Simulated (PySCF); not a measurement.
# MoF₆: a look at the electrons, part 3 of 4

For MoF₆, the scripts below analyse its density (charges, bond critical points, surface potential), measure its response to a uniform field, compute its lowest excited states, localise its valence orbitals and see where an electron leaves and enters.

PySCF 2.14.0; Gaussian basis, gas phase. Earlier steps stand in the parts before.

## (6) Excited states (B3LYP/def2-svpd)

Input file input.py:

```python
import numpy as np
from pyscf import gto, scf, dft, tdscf
from pyscf.scf import atom_ks, atom_hf
from scipy.linalg import block_diag

def solve(mol, dm0=None, hcore=None):
    mf = (dft.UKS if mol.spin else dft.RKS)(mol, xc='b3lyp')
    mf.grids.level = 3
    mf = mf.density_fit(auxbasis='def2-universal-jkfit')
    mf.conv_tol, mf.max_cycle = 1e-8, 80
    if hcore is not None:
        mf.get_hcore = lambda *args: hcore
    mf.kernel(dm0)
    if not mf.converged:
        mf = mf.newton().run(mf.mo_coeff, mf.mo_occ, max_cycle=30)
    assert mf.converged, 'SCF not converged'
    return mf

mol = gto.M(atom='''
F      1.08322    -0.65769    -1.18743
Mo    -0.00002     0.00000    -0.00001
F     -1.11570     0.43410    -1.25798
F     -1.08316     0.65767     1.18744
F      1.11567    -0.43405     1.25810
F      0.77331     1.54751    -0.15182
F     -0.77326    -1.54754     0.15171
''', basis='def2-svpd', ecp={'Mo': 'def2-svpd'}, charge=0, spin=0, verbose=4)
mf = solve(mol)
td = mf.TDA()
td.nstates, td.singlet, td.conv_tol = 6, True, 1e-5
td.kernel()
td.analyze()
x, y = np.array([p[0] for p in td.xy]), np.array([p[1] + 0 * p[0] for p in td.xy])
f, mu = td.oscillator_strength(), td.transition_dipole()
nto = [td.get_nto(state=i + 1, verbose=4) for i in range(len(td.e))]
# spherically averaged free atoms, for the promolecule
atom_ks.AtomSphAverageRKS.init_guess_by_vsap = lambda self, mol=None: self.init_guess_by_minao(mol)  # core potentials
atm = atom_ks.get_atm_nrks(mol, xc='b3lyp')
pro = block_diag(*[(atm[a[0]][2] * atm[a[0]][3]) @ atm[a[0]][2].T for a in mol._atom])
np.savez('result.npz', e=td.e, f=f, ok=td.converged, w=[n[0] for n in nto], nto=[n[1] for n in nto], x=x, y=y, c=mf.mo_coeff, occ=mf.mo_occ, eps=mf.mo_energy, pro=pro, mu=mu)
```

Launch:

```bash
$ OMP_NUM_THREADS=1 python input.py
```

Log:

```text
[ENV] PYSCF_TMPDIR <dir>
[ENV] PYSCF_MAX_MEMORY 1650
[INPUT] verbose = 4
[INPUT] num. atoms = 7
[INPUT] num. electrons = 68
[INPUT] charge = 0
[INPUT] spin (= nelec alpha-beta = 2S) = 0
[INPUT] symmetry False subgroup None
[INPUT] Mole.unit = angstrom
[INPUT] Symbol           X                Y                Z      unit          X                Y                Z       unit  Magmom
[INPUT]  1 F      1.083220000000  -0.657690000000  -1.187430000000 AA    2.046989132651  -1.242853974865  -2.243917492092 Bohr   0.0
[INPUT]  2 Mo    -0.000020000000   0.000000000000  -0.000010000000 AA   -0.000037794522   0.000000000000  -0.000018897261 Bohr   0.0
[INPUT]  3 F     -1.115700000000   0.434100000000  -1.257980000000 AA   -2.108367437177   0.820330110674  -2.377237670180 Bohr   0.0
[INPUT]  4 F     -1.083160000000   0.657670000000   1.187440000000 AA   -2.046875749084   1.242816180343   2.243936389354 Bohr   0.0
[INPUT]  5 F      1.115670000000  -0.434050000000   1.258100000000 AA    2.108310745394  -0.820235624367   2.377464437315 Bohr   0.0
[INPUT]  6 F      0.773310000000   1.547510000000  -0.151820000000 AA    1.461344109387   2.924370075026  -0.286898220231 Bohr   0.0
[INPUT]  7 F     -0.773260000000  -1.547540000000   0.151710000000 AA   -1.461249623081  -2.924426766809   0.286690350358 Bohr   0.0

nuclear repulsion = 476.823862019316
number of shells = 66
number of NR pGTOs = 258
number of NR cGTOs = 172
basis = def2-svpd
ecp = {'Mo': 'def2-svpd'}

******** <class 'pyscf.df.df_jk.DFRKS'> ********
method = DFRKS
initial guess = minao
damping factor = 0
level_shift factor = 0
DIIS = <class 'pyscf.scf.diis.CDIIS'>
diis_start_cycle = 1
diis_space = 8
diis_damp = 0
SCF conv_tol = 1e-08
SCF conv_tol_grad = None
SCF max_cycles = 80
direct_scf = False
XC library pyscf.dft.libxc version 7.0.0
    S. Lehtola, C. Steigemann, M. J.T. Oliveira, and M. A.L. Marques.,  SoftwareX 7, 1–5 (2018)
XC functionals = b3lyp
    P. J. Stephens, F. J. Devlin, C. F. Chabalowski, and M. J. Frisch.,  J. Phys. Chem. 98, 11623 (1994)
radial grids:
    Treutler-Ahlrichs [JCP 102, 346 (1995); DOI:10.1063/1.469408] (M4) radial grids

becke partition: Becke, JCP 88, 2547 (1988); DOI:10.1063/1.454033
pruning grids: <function nwchem_prune at 0x74fbd6583600>
grids dens level: 3
symmetrized grids: False
atomic radii adjust function: <function treutler_atomic_radii_adjust at 0x74fbd6583ba0>
small_rho_cutoff = 0
Set gradient conv threshold to 0.0001
Initial guess from minao.
tot grids = 108016
******** <class 'pyscf.df.df.DF'> ********
auxbasis = def2-universal-jkfit
init E= -659.706941841537
  HOMO = -0.722326166988739  LUMO = -0.368174030501961  gap/eV = 9.63697
cycle= 1 E= -666.579724765495  delta_E= -6.87  |g|= 1.58  |ddm|= 3.76
  HOMO = -0.352636748421934  LUMO = -0.280546749230526  gap/eV = 1.96167
cycle= 2 E= -663.657781660558  delta_E= 2.92  |g|= 4.49  |ddm|= 3.76
  HOMO = -0.42029771965018  LUMO = -0.128891340471817  gap/eV = 7.92957
cycle= 3 E= -666.989024841477  delta_E= -3.33  |g|= 0.326  |ddm|= 2.94
  HOMO = -0.466703206176351  LUMO = -0.199075012901984  gap/eV = 7.28253
cycle= 4 E= -667.006652688165  delta_E= -0.0176  |g|= 0.102  |ddm|= 0.427
  HOMO = -0.458971188966261  LUMO = -0.181015834498942  gap/eV = 7.56355
cycle= 5 E= -667.008791020349  delta_E= -0.00214  |g|= 0.0065  |ddm|= 0.0887
  HOMO = -0.459356908825781  LUMO = -0.180805196543921  gap/eV = 7.57978
cycle= 6 E= -667.008798228408  delta_E= -7.21e-06  |g|= 0.00112  |ddm|= 0.00678
  HOMO = -0.459411054020957  LUMO = -0.18085774961181  gap/eV = 7.57982
cycle= 7 E= -667.008798126702  delta_E= 1.02e-07  |g|= 0.00135  |ddm|= 0.00162
  HOMO = -0.459438788418136  LUMO = -0.180878801282486  gap/eV = 7.58000
cycle= 8 E= -667.0087984401  delta_E= -3.13e-07  |g|= 5.02e-05  |ddm|= 0.000927
  HOMO = -0.459438761460873  LUMO = -0.180880167768485  gap/eV = 7.57997
cycle= 9 E= -667.008798440276  delta_E= -1.76e-10  |g|= 3.84e-05  |ddm|= 4.84e-05
  HOMO = -0.459435230386758  LUMO = -0.180882505141282  gap/eV = 7.57981
Extra cycle  E= -667.008798439341  delta_E= 9.35e-10  |g|= 8.33e-05  |ddm|= 8.32e-05
converged SCF energy = -667.008798439341

******** <class 'pyscf.tdscf.rks.TDA'> for <class 'pyscf.df.df_jk.DFRKS'> ********
nstates = 6 singlet
deg_eia_thresh = 1.000e-03
wfnsym = None
conv_tol = 1e-05
eigh lindep = 1e-12
eigh level_shift = 0
eigh max_cycle = 100

Excitation energies (eV)
[6.02522481 6.02527396 6.02549344 6.03454499 6.10760214 6.10764465]

** Singlet excitation energies and oscillator strengths **
Excited State   1:      6.02522 eV    205.78 nm  f=0.0000
      33 -> 35        0.33607
      33 -> 36       -0.11695
      33 -> 37        0.33766
      34 -> 35        0.39995
      34 -> 36        0.13015
      34 -> 37       -0.25995
Excited State   2:      6.02527 eV    205.77 nm  f=0.0000
      32 -> 35        0.36538
      32 -> 37        0.30777
      34 -> 36       -0.45470
      34 -> 37       -0.22209
Excited State   3:      6.02549 eV    205.77 nm  f=0.0000
      32 -> 36        0.49653
      33 -> 35        0.28969
      33 -> 37       -0.39400
Excited State   4:      6.03454 eV    205.46 nm  f=0.0000
      32 -> 36       -0.39332
      33 -> 35        0.25124
      33 -> 36        0.12027
      33 -> 37       -0.29766
      34 -> 35        0.30388
      34 -> 37        0.26971
Excited State   5:      6.10760 eV    203.00 nm  f=0.0000
      33 -> 35        0.37309
      33 -> 37        0.31581
      34 -> 35       -0.28278
      34 -> 36       -0.24419
      34 -> 37        0.32939
Excited State   6:      6.10764 eV    203.00 nm  f=0.0000
      32 -> 35        0.40876
      32 -> 37        0.26712
      34 -> 35       -0.16451
      34 -> 36        0.42831
      34 -> 37        0.18166

** Transition electric dipole moments (AU) **
state          X           Y           Z        Dip. S.      Osc.
  1         0.0000      0.0000     -0.0000      0.0000      0.0000
  2         0.0000     -0.0000     -0.0000      0.0000      0.0000
  3         0.0000      0.0000     -0.0000      0.0000      0.0000
  4        -0.0000      0.0000      0.0000      0.0000      0.0000
  5        -0.0000      0.0000     -0.0000      0.0000      0.0000
  6        -0.0000      0.0000     -0.0000      0.0000      0.0000

WARN: ECP detected. Skipping calculation of transition velocity and magnetic dipole moments, which have not yet been implemented.

State 1: 6.02522 eV  NTO largest component 0.556996878845067
    occ-NTO: 0.618861 (MO #33) + 0.773980 (MO #34)
    vir-NTO: 0.997189 (MO #35)
State 2: 6.02527 eV  NTO largest component 0.6032779609621799
    occ-NTO: -0.621933 (MO #32) + 0.782331 (MO #34)
    vir-NTO: 0.431836 (MO #35) + 0.612917 (MO #36) + 0.661618 (MO #37)
State 3: 6.02549 eV  NTO largest component 0.5059121688172289
    occ-NTO: 0.967187 (MO #32)
    vir-NTO: 0.992150 (MO #36)
State 4: 6.03454 eV  NTO largest component 0.3423644310139542
    occ-NTO: 0.626975 (MO #32) + -0.586448 (MO #33) + 0.512816 (MO #34)
    vir-NTO: 0.765074 (MO #36) + -0.627582 (MO #37)
State 5: 6.1076 eV  NTO largest component 0.5023372459427982
    occ-NTO: 0.960023 (MO #33)
    vir-NTO: 0.645849 (MO #35) + 0.752925 (MO #37)
State 6: 6.10764 eV  NTO largest component 0.5027928002931054
    occ-NTO: 0.971905 (MO #32)
    vir-NTO: 0.858205 (MO #35) + 0.512863 (MO #37)
Spherically averaged atomic KS for {'F', 'Mo'}

******** <class 'pyscf.scf.atom_ks.AtomSphAverageRKS'> ********
method = AtomSphAverageRKS
initial guess = vsap
damping factor = 0
level_shift factor = 0
diis_start_cycle = 1
diis_space = 12
SCF conv_tol = 1e-09
SCF conv_tol_grad = None
SCF max_cycles = 50
direct_scf = True
direct_scf_tol = 1e-13
XC library pyscf.dft.libxc version 7.0.0
    S. Lehtola, C. Steigemann, M. J.T. Oliveira, and M. A.L. Marques.,  SoftwareX 7, 1–5 (2018)
XC functionals = b3lyp
    P. J. Stephens, F. J. Devlin, C. F. Chabalowski, and M. J. Frisch.,  J. Phys. Chem. 98, 11623 (1994)
radial grids:
    Treutler-Ahlrichs [JCP 102, 346 (1995); DOI:10.1063/1.469408] (M4) radial grids

becke partition: Becke, JCP 88, 2547 (1988); DOI:10.1063/1.454033
pruning grids: <function nwchem_prune at 0x74fbd6583600>
grids dens level: 3
symmetrized grids: False
atomic radii adjust function: <function treutler_atomic_radii_adjust at 0x74fbd6583ba0>
User specified grid scheme (100, 434)
small_rho_cutoff = 0
Set gradient conv threshold to 3.16228e-05
tot grids = 25232
init E= 377.266199679554
cycle= 1 E= 377.257352440123  delta_E= -0.00885  |g|=    0  |ddm|= 0.109
cycle= 2 E= 377.257391498026  delta_E= 3.91e-05  |g|=    0  |ddm|= 0.0402
cycle= 3 E= 377.257097421753  delta_E= -0.000294  |g|=    0  |ddm|= 0.0206
cycle= 4 E= 377.25709747506  delta_E= 5.33e-08  |g|=    0  |ddm|= 0.00148
cycle= 5 E= 377.257097099038  delta_E= -3.76e-07  |g|=    0  |ddm|= 0.000731
cycle= 6 E= 377.257097099112  delta_E= 7.39e-11  |g|=    0  |ddm|= 5.35e-05
Extra cycle  E= 377.257097099204  delta_E= 9.2e-11  |g|=    0  |ddm|= 5.87e-05
Atomic HF for atom  F  converged. SCF energy = 377.257097099204

******** <class 'pyscf.scf.atom_ks.AtomSphAverageRKS'> ********
method = AtomSphAverageRKS
initial guess = vsap
damping factor = 0
level_shift factor = 0
diis_start_cycle = 1
diis_space = 12
SCF conv_tol = 1e-09
SCF conv_tol_grad = None
SCF max_cycles = 50
direct_scf = True
direct_scf_tol = 1e-13
XC library pyscf.dft.libxc version 7.0.0
    S. Lehtola, C. Steigemann, M. J.T. Oliveira, and M. A.L. Marques.,  SoftwareX 7, 1–5 (2018)
XC functionals = b3lyp
    P. J. Stephens, F. J. Devlin, C. F. Chabalowski, and M. J. Frisch.,  J. Phys. Chem. 98, 11623 (1994)
radial grids:
    Treutler-Ahlrichs [JCP 102, 346 (1995); DOI:10.1063/1.469408] (M4) radial grids

becke partition: Becke, JCP 88, 2547 (1988); DOI:10.1063/1.454033
pruning grids: <function nwchem_prune at 0x74fbd6583600>
grids dens level: 3
symmetrized grids: False
atomic radii adjust function: <function treutler_atomic_radii_adjust at 0x74fbd6583ba0>
User specified grid scheme (100, 434)
small_rho_cutoff = 0
Set gradient conv threshold to 3.16228e-05
tot grids = 23448
init E= 416.147960492713
cycle= 1 E= 409.038177253977  delta_E= -7.11  |g|=    0  |ddm|=  2.1
cycle= 2 E= 409.07543382318  delta_E= 0.0373  |g|=    0  |ddm|= 1.36
cycle= 3 E= 408.988394638053  delta_E= -0.087  |g|=    0  |ddm|= 0.599
cycle= 4 E= 408.98871730651  delta_E= 0.000323  |g|=    0  |ddm|= 0.143
cycle= 5 E= 408.987632722333  delta_E= -0.00108  |g|=    0  |ddm|= 0.0755
cycle= 6 E= 408.987636210837  delta_E= 3.49e-06  |g|=    0  |ddm|= 0.0151
cycle= 7 E= 408.987625353877  delta_E= -1.09e-05  |g|=    0  |ddm|= 0.00739
cycle= 8 E= 408.987625392281  delta_E= 3.84e-08  |g|=    0  |ddm|= 0.00155
cycle= 9 E= 408.987625272114  delta_E= -1.2e-07  |g|=    0  |ddm|= 0.00078
cycle= 10 E= 408.987625272539  delta_E= 4.25e-10  |g|=    0  |ddm|= 0.000164
Extra cycle  E= 408.987625273161  delta_E= 6.22e-10  |g|=    0  |ddm|= 0.000198
Atomic HF for atom  Mo  converged. SCF energy = 408.987625273161
```

It took 1.9 min on 1 thread of Intel Xeon 6975P-C (Granite Rapids), shared host; peak memory 0.84 GiB.

## (7) Analysis of result.npz

TDA singlet states:

```csv
state,energy (eV),f,leading pair's weight
S1,6.03,0.000,0.56
S2,6.03,0.000,0.60
S3,6.03,0.000,0.51
S4,6.04,0.000,0.34
S5,6.11,0.000,0.50
S6,6.11,0.000,0.50
```

## (8) Localised orbitals (BLYP/def2-svp)

Input file input.py:

```python
import numpy as np
from pyscf import gto, scf, dft, lo
from pyscf.data.elements import chemcore

def solve(mol, dm0=None, hcore=None):
    mf = (dft.UKS if mol.spin else dft.RKS)(mol, xc='blyp')
    mf.grids.level = 3
    mf = mf.density_fit(auxbasis='def2-universal-jkfit')
    mf.conv_tol, mf.max_cycle = 1e-8, 80
    if hcore is not None:
        mf.get_hcore = lambda *args: hcore
    mf.kernel(dm0)
    if not mf.converged:
        mf = mf.newton().run(mf.mo_coeff, mf.mo_occ, max_cycle=30)
    assert mf.converged, 'SCF not converged'
    return mf

mol = gto.M(atom='''
F      1.08322    -0.65769    -1.18743
Mo    -0.00002     0.00000    -0.00001
F     -1.11570     0.43410    -1.25798
F     -1.08316     0.65767     1.18744
F      1.11567    -0.43405     1.25810
F      0.77331     1.54751    -0.15182
F     -0.77326    -1.54754     0.15171
''', basis='def2-svp', ecp={'Mo': 'def2-svp'}, charge=0, spin=0, verbose=4)
mf = solve(mol)
occ_all = mf.mo_coeff[:, mf.mo_occ > 0]
occ = occ_all[:, chemcore(mol):]
pm = lo.PM(mol, occ, pop_method='meta_lowdin')
loc = pm.kernel()
for _ in range(5):
    new, stable = pm.stability_jacobi(return_status=True)
    if stable:
        break
    loc = pm.kernel(new)
fock, s = mf.get_fock(), mf.get_ovlp()
ortho = lo.orth_ao(mol, 'meta_lowdin')
labels = mol.ao_labels(fmt=None)
vir = loc[:, :0]
both = np.hstack([loc, vir])
p = (ortho.T @ s @ both) ** 2
pop = np.array([p[[l[0] == a for l in labels]].sum(0) for a in range(mol.natm)])
spd = np.array([[p[[l[0] == a and l[2][-1] == k for l in labels]].sum(0) for k in 'spd'] for a in range(mol.natm)])
eps = np.einsum('pi,pq,qi->i', both, fock, both)
for i in np.argsort(eps):
    top = np.argsort(-pop[:, i])[:3]
    print('%3d %s %9.4f Eh ' % (i + 1, 'occ' if i < loc.shape[1] else 'vir', eps[i]), '  '.join('%s%d %.3f' % (mol.atom_symbol(a), a + 1, pop[a, i]) for a in top))
np.savez('result.npz', c=both, nocc=loc.shape[1], pop=pop, spd=spd, eps=eps, e=mf.e_tot)
```

Launch:

```bash
$ OMP_NUM_THREADS=1 python input.py
```

Log:

```text
[ENV] PYSCF_TMPDIR <dir>
[ENV] PYSCF_MAX_MEMORY 1650
[INPUT] verbose = 4
[INPUT] num. atoms = 7
[INPUT] num. electrons = 68
[INPUT] charge = 0
[INPUT] spin (= nelec alpha-beta = 2S) = 0
[INPUT] symmetry False subgroup None
[INPUT] Mole.unit = angstrom
[INPUT] Symbol           X                Y                Z      unit          X                Y                Z       unit  Magmom
[INPUT]  1 F      1.083220000000  -0.657690000000  -1.187430000000 AA    2.046989132651  -1.242853974865  -2.243917492092 Bohr   0.0
[INPUT]  2 Mo    -0.000020000000   0.000000000000  -0.000010000000 AA   -0.000037794522   0.000000000000  -0.000018897261 Bohr   0.0
[INPUT]  3 F     -1.115700000000   0.434100000000  -1.257980000000 AA   -2.108367437177   0.820330110674  -2.377237670180 Bohr   0.0
[INPUT]  4 F     -1.083160000000   0.657670000000   1.187440000000 AA   -2.046875749084   1.242816180343   2.243936389354 Bohr   0.0
[INPUT]  5 F      1.115670000000  -0.434050000000   1.258100000000 AA    2.108310745394  -0.820235624367   2.377464437315 Bohr   0.0
[INPUT]  6 F      0.773310000000   1.547510000000  -0.151820000000 AA    1.461344109387   2.924370075026  -0.286898220231 Bohr   0.0
[INPUT]  7 F     -0.773260000000  -1.547540000000   0.151710000000 AA   -1.461249623081  -2.924426766809   0.286690350358 Bohr   0.0

nuclear repulsion = 476.823862019316
number of shells = 47
number of NR pGTOs = 201
number of NR cGTOs = 115
basis = def2-svp
ecp = {'Mo': 'def2-svp'}

******** <class 'pyscf.df.df_jk.DFRKS'> ********
method = DFRKS
initial guess = minao
damping factor = 0
level_shift factor = 0
DIIS = <class 'pyscf.scf.diis.CDIIS'>
diis_start_cycle = 1
diis_space = 8
diis_damp = 0
SCF conv_tol = 1e-08
SCF conv_tol_grad = None
SCF max_cycles = 80
direct_scf = False
XC library pyscf.dft.libxc version 7.0.0
    S. Lehtola, C. Steigemann, M. J.T. Oliveira, and M. A.L. Marques.,  SoftwareX 7, 1–5 (2018)
XC functionals = blyp
    A. D. Becke.,  Phys. Rev. A 38, 3098 (1988)
    C. Lee, W. Yang, and R. G. Parr.,  Phys. Rev. B 37, 785 (1988)
    B. Miehlich, A. Savin, H. Stoll, and H. Preuss.,  Chem. Phys. Lett. 157, 200 (1989)
radial grids:
    Treutler-Ahlrichs [JCP 102, 346 (1995); DOI:10.1063/1.469408] (M4) radial grids

becke partition: Becke, JCP 88, 2547 (1988); DOI:10.1063/1.454033
pruning grids: <function nwchem_prune at 0x77d196f8f600>
grids dens level: 3
symmetrized grids: False
atomic radii adjust function: <function treutler_atomic_radii_adjust at 0x77d196f8fba0>
small_rho_cutoff = 0
Set gradient conv threshold to 0.0001
[... 1 set-up line as earlier in the session ...]
tot grids = 108016
init E= -659.88044598705
  HOMO = -0.670548585486079  LUMO = -0.351276372359437  gap/eV = 8.68784
cycle= 1 E= -666.353817673117  delta_E= -6.47  |g|= 1.77  |ddm|= 3.47
  HOMO = -0.254812893235638  LUMO = -0.249706806009356  gap/eV = 0.13894
cycle= 2 E= -660.981610160355  delta_E= 5.37  |g|= 5.58  |ddm|= 4.44
  HOMO = -0.337713175811087  LUMO = -0.107439145925871  gap/eV = 6.26608
cycle= 3 E= -666.876500363555  delta_E= -5.89  |g|= 0.457  |ddm|= 3.76
  HOMO = -0.391753179367838  LUMO = -0.20395123348649  gap/eV = 5.11035
cycle= 4 E= -666.912645234602  delta_E= -0.0361  |g|= 0.186  |ddm|= 0.527
  HOMO = -0.381507356816839  LUMO = -0.183007527087997  gap/eV = 5.40146
cycle= 5 E= -666.919987706699  delta_E= -0.00734  |g|= 0.0282  |ddm|= 0.125
  HOMO = -0.381245029729538  LUMO = -0.181942126400368  gap/eV = 5.42331
cycle= 6 E= -666.920080493585  delta_E= -9.28e-05  |g|= 0.0188  |ddm|= 0.0203
  HOMO = -0.381801675770118  LUMO = -0.181409972917909  gap/eV = 5.45294
cycle= 7 E= -666.920142735921  delta_E= -6.22e-05  |g|= 0.00449  |ddm|= 0.0118
  HOMO = -0.381819893680637  LUMO = -0.181210815139411  gap/eV = 5.45885
cycle= 8 E= -666.920145957806  delta_E= -3.22e-06  |g|= 0.00178  |ddm|= 0.00284
  HOMO = -0.381833589293819  LUMO = -0.181178560042434  gap/eV = 5.46010
cycle= 9 E= -666.92014653203  delta_E= -5.74e-07  |g|= 0.000219  |ddm|= 0.0012
  HOMO = -0.381829515631455  LUMO = -0.181158800289823  gap/eV = 5.46053
cycle= 10 E= -666.920146542016  delta_E= -9.99e-09  |g|= 1.51e-05  |ddm|= 0.000159
  HOMO = -0.381829051439677  LUMO = -0.181162555729989  gap/eV = 5.46041
Extra cycle  E= -666.920146541618  delta_E= 3.97e-10  |g|= 4.81e-05  |ddm|= 4.02e-05
converged SCF energy = -666.920146541618

******** <class 'pyscf.lo.pipek.PipekMezey'> ********
conv_tol = 1e-06
conv_tol_grad = None
max_cycle = 100
max_stepsize = 0.05
max_iters = 20
kf_interval = 5
kf_trust_region = 5
ah_start_tol = 1000000000.0
ah_start_cycle = 1
ah_level_shift = 0
ah_conv_tol = 1e-12
ah_lindep = 1e-14
ah_max_cycle = 40
ah_trust_region = 3
init_guess = atomic
algorithm = ciah
pop_method = meta_lowdin
exponent = 2
Set conv_tol_grad to 0.000316228
Init f(x)= 24.701627609057  |g|= 0.17316
macro= 1  f(x)= 24.743555933952  delta_f= 0.0419283  |g|= 0.056238  4 KF 25 Hx
macro= 2  f(x)= 24.751158993477  delta_f= 0.00760306  |g|= 0.0505898  5 KF 25 Hx
macro= 3  f(x)= 24.752407522323  delta_f= 0.00124853  |g|= 0.0109131  5 KF 29 Hx
macro= 4  f(x)= 24.752489462357  delta_f= 8.194e-05  |g|= 0.000425369  2 KF 5 Hx
macro= 5  f(x)= 24.752489462456  delta_f= 9.85736e-11  |g|= 6.72275e-05  1 KF 1 Hx
macro X = 5  f(x)= 24.752489462456  |g|= 6.72275e-05  10 intor 17 KF 85 Hx
PipekMezey is stable in the Jacobi stability analysis
  1 occ   -2.6579 Eh  Mo2 0.999  F4 0.000  F3 0.000
  4 occ   -1.6962 Eh  Mo2 0.999  F3 0.000  F5 0.000
  2 occ   -1.6009 Eh  Mo2 0.975  F7 0.010  F6 0.010
  3 occ   -1.6008 Eh  Mo2 0.975  F1 0.006  F4 0.006
  6 occ   -0.9879 Eh  F3 0.980  Mo2 0.019  F1 0.000
  7 occ   -0.9879 Eh  F5 0.980  Mo2 0.019  F4 0.000
 25 occ   -0.9671 Eh  F4 0.980  Mo2 0.019  F5 0.000
  9 occ   -0.9671 Eh  F1 0.980  Mo2 0.019  F3 0.000
  5 occ   -0.9067 Eh  F7 0.982  Mo2 0.017  F3 0.000
  8 occ   -0.9067 Eh  F6 0.982  Mo2 0.017  F5 0.000
 11 occ   -0.6845 Eh  F7 0.859  Mo2 0.131  F6 0.005
 23 occ   -0.6845 Eh  F6 0.859  Mo2 0.131  F7 0.005
 16 occ   -0.6058 Eh  F4 0.867  Mo2 0.124  F1 0.005
 24 occ   -0.6057 Eh  F1 0.867  Mo2 0.124  F4 0.005
 12 occ   -0.5848 Eh  F3 0.869  Mo2 0.123  F5 0.005
 10 occ   -0.5847 Eh  F5 0.869  Mo2 0.123  F3 0.005
 13 occ   -0.4446 Eh  F7 0.926  Mo2 0.069  F6 0.001
 17 occ   -0.4446 Eh  F6 0.926  Mo2 0.069  F7 0.001
 15 occ   -0.4432 Eh  F4 0.927  Mo2 0.067  F5 0.001
 19 occ   -0.4432 Eh  F1 0.927  Mo2 0.067  F3 0.001
 20 occ   -0.4419 Eh  F3 0.924  Mo2 0.070  F6 0.002
 26 occ   -0.4419 Eh  F5 0.924  Mo2 0.070  F7 0.002
 18 occ   -0.4391 Eh  F4 0.941  Mo2 0.054  F5 0.001
 21 occ   -0.4390 Eh  F1 0.941  Mo2 0.054  F3 0.001
 28 occ   -0.4386 Eh  F3 0.941  Mo2 0.054  F1 0.001
 27 occ   -0.4385 Eh  F5 0.941  Mo2 0.054  F4 0.001
 14 occ   -0.4360 Eh  F7 0.941  Mo2 0.054  F4 0.001
 22 occ   -0.4360 Eh  F6 0.941  Mo2 0.054  F1 0.001
```

Wall time 12 s (1 thread of Intel Xeon 6975P-C (Granite Rapids), shared host); peak memory 0.46 GiB.

(Continued in part 4 of 4.)
